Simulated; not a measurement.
# KZrO3 and its K-free host: average intercalation voltage in Python

What average voltage does KZrO3 give? The task is an average intercalation voltage, for KZrO3 and its K-free host.

The COD entry's cell or inner coordinates are ideal or old and differ from later refinements, so a difference from it is no clean test against experiment.

Computed with an electronic-structure code, driven from Python. Level of theory: DFT LDA, plane waves, PAW.

## (1) Starting point

KZrO3 Pm-3m: Symmetry: Pm-3m, No. 221, cubic system. Conventional cell: a = 4.238 Å, b = 4.238 Å, c = 4.238 Å, α = 90.00°, β = 90.00°, γ = 90.00°. Around K (site symmetry m-3m) lie 12 O at 3.00 Å. Around Zr (site symmetry m-3m) lie 6 O at 2.12 Å. O (site symmetry 4/mmm) has 2 Zr at 2.12 Å and 4 K at 3.00 Å as nearest neighbours.

K Im-3m: It takes space group Im-3m (No. 229, cubic). Conventional cell: a = 5.225 Å, b = 5.225 Å, c = 5.225 Å, α = 90.00°, β = 90.00°, γ = 90.00°.

ZrO3 Pm-3m: It takes space group Pm-3m (No. 221, cubic). Conventional cell: a = 4.238 Å, b = 4.238 Å, c = 4.238 Å, α = 90.00°, β = 90.00°, γ = 90.00°. Around Zr (site symmetry m-3m) lie 6 O at 2.12 Å. Around O (site symmetry 4/mmm) lie 2 Zr at 2.12 Å.

The script holds or builds the structure itself.

## (2) Script

File kzro3_voltage.py:

```python
'''Average voltage of ZrO3 against K metal, after relaxing cells and atoms.'''

from collections import Counter
from dataclasses import dataclass

import dft as az
from ase.data import atomic_masses, atomic_numbers
import numpy as np


@dataclass(frozen=True)
class Settings:
    scf_tol: float = 1e-08
    cutoff_ev: int = 420
    xc: str = 'lda'
    kspacing: float = 0.27
    filling: str = 'gaussian'
    width_ev: float = 0.05


opts = Settings()

PHASES = {
    'KZrO3': (
        [(4.238285, 0.0, 0.0), (0.0, 4.238285, 0.0), (0.0, 0.0, 4.238285)],
        [
            ('K', (0.0, 0.0, 0.0)),
            ('Zr', (0.5, 0.5, 0.5)),
            ('O', (0.5, 0.5, 0.0)),
            ('O', (0.5, 0.0, 0.5)),
            ('O', (0.0, 0.5, 0.5)),
        ],
    ),
    'K': (
        [(-2.6125, 2.6125, 2.6125), (2.6125, -2.6125, 2.6125), (2.6125, 2.6125, -2.6125)],
        [
            ('K', (0.0, 0.0, 0.0)),
        ],
    ),
}


def build(vectors, sites):
    crystal = az.Crystal(lattice=az.Lattice.of(vectors))
    for symbol, position in sites:
        crystal = crystal.atom(symbol, position)
    return crystal


def run_phase(name, crystal):
    calc = (
        crystal.calculation()
        .scf(tolerance=opts.scf_tol)
        .basis(opts.cutoff_ev)
        .functional(opts.xc)
        .kpoints(spacing=opts.kspacing)
        .occupations(opts.filling, width=opts.width_ev)
        .band_table()
    )
    calc = calc.relax(force_tolerance=0.01, max_steps=60, cell=True)
    return calc.run(threads=1)

def relaxed_twice(name, crystal):
    # the second pass draws mesh and plane waves anew for the relaxed cell
    first = run_phase(name, crystal)
    again = az.Crystal(lattice=az.Lattice.of(first.lattice.cell_ang))
    for site in first.report['lattice']['sites']:
        again = again.atom(site['symbol'], site['position_frac'])
    return run_phase(name, again)


def counts(outcome):
    return Counter(site.symbol for site in outcome.lattice.sites)


def gap_ev(outcome):
    # nan where the run reports no band edges: a metal, overlapping bands, or a gap that is small against the smearing
    edges = outcome.report.get('band_edges_ev')
    return edges[1] - edges[0] if edges else float('nan')


def main() -> None:
    phases = {name: build(*cell) for name, cell in PHASES.items()}
    # the host keeps the framework and loses every mobile ion
    host = phases['KZrO3'].resolved()
    for site in phases['KZrO3'].resolved().sites:
        if site.symbol == 'K':
            host = host.vacancy('K', at=site.position)
    phases['ZrO3'] = host.resolved()

    done = {name: relaxed_twice(name, crystal) for name, crystal in phases.items()}

    full, empty, metal = done['KZrO3'], done['ZrO3'], done['K']
    n = counts(full)['K']
    reaction = full.report['energy_sigma0_ev'] - empty.report['energy_sigma0_ev'] - n * metal.report['energy_sigma0_ev'] / len(metal.lattice.sites)
    voltage = -reaction / n
    v_full, v_empty = (abs(np.linalg.det(o.lattice.cell_ang)) for o in (full, empty))
    print(f'average voltage {voltage:.3f} V for {n} K per cell')
    print(f'cell volume {v_empty:.2f} -> {v_full:.2f} A^3 on insertion ({100 * (v_full / v_empty - 1):+.1f} %)')
    print('gaps on the mesh (eV): full', round(gap_ev(full), 2), 'empty', round(gap_ev(empty), 2))
    mass = sum(k * atomic_masses[atomic_numbers[e]] for e, k in counts(full).items())
    capacity = 26801 * 1 * n / mass
    print(f'capacity {capacity:.0f} mAh/g of the full compound, energy {capacity * voltage:.0f} Wh/kg')


if __name__ == '__main__':
    main()
```

## (3) The input behind the calls

The engine receives this input (first run):

```yaml
crystal:
  lattice:
    - [4.238285, 0.0, 0.0]
    - [0.0, 4.238285, 0.0]
    - [0.0, 0.0, 4.238285]
  atoms:
    - { symbol: K, position: [0.0, 0.0, 0.0] }
    - { symbol: Zr, position: [0.5, 0.5, 0.5] }
    - { symbol: O, position: [0.5, 0.5, 0.0] }
    - { symbol: O, position: [0.5, 0.0, 0.5] }
    - { symbol: O, position: [0.0, 0.5, 0.5] }
basis:
  ecutwfc: 420.0
kpoints:
  mp_grid:
    kspacing: 0.27
hamiltonian:
  xc: lda
scf:
  convergence:
    dr2_threshold: 1.0e-08
  occupations:
    method: gaussian
    width: 0.05
relax:
  f_tol: 0.01
  max_steps: 60
  cell: {}
output:
  eigenvalues: true
```

## (4) Launch

Started as:

```bash
python kzro3_voltage.py
```

**Question.** What average voltage follows, and how does the cell's volume answer?

The runs gave:

| quantity | value |
| --- | --- |
| average voltage | 5.659 V |
| capacity | 150 mAh/g |
| runs compared | 6 |

What this shows: The voltage is an average between the two end compositions, without entropy or volume terms. The average voltage against K metal is 5.659 V for 1 K a cell, and insertion changes the volume by +3.0 %. Run 2: The relaxation took 0 moves; the largest shift is 0.000 Å. The start was already close to the minimum. A measured lattice constant a of K is 5.334 Å (293.15 K; a printed reference work, data compilation); the calculated 5.044 Å misses it by -5.4 %. So large a difference can come from the functional (as between layers that it hardly binds), but also from another choice of axes, another phase or a misread value. That is the cell relaxed with LDA, without thermal expansion or zero-point motion. In run 3, the volume shrank by 10.0 % over 3 moves, and the space group stayed Im-3m. Caveats:
- A cell here holds an odd number of electrons and is run without spin, so a magnetic state may lie lower.
- The emptied host keeps the framework's symmetry and may not be a stable phase; the voltage is an average over full removal at zero temperature. Mesh, spin state and self-interaction can shift such a voltage by tenths of a volt. It is a formal energy of removing every such ion; where the cations can't give all the electrons, the anions are oxidised, and no electrode works so.

**Sources of the measured values.**

From a printed reference work, data compilation, for a bulk crystal of K at 293.15 K: lattice constant a 5.334 Å.

Run times: 7 timed runs behind this took 1.8 to 53 s of wall time each (median 5.4 s), on one thread of Arm Neoverse V1. The machines were shared, so the times are rough. The program was a development build.
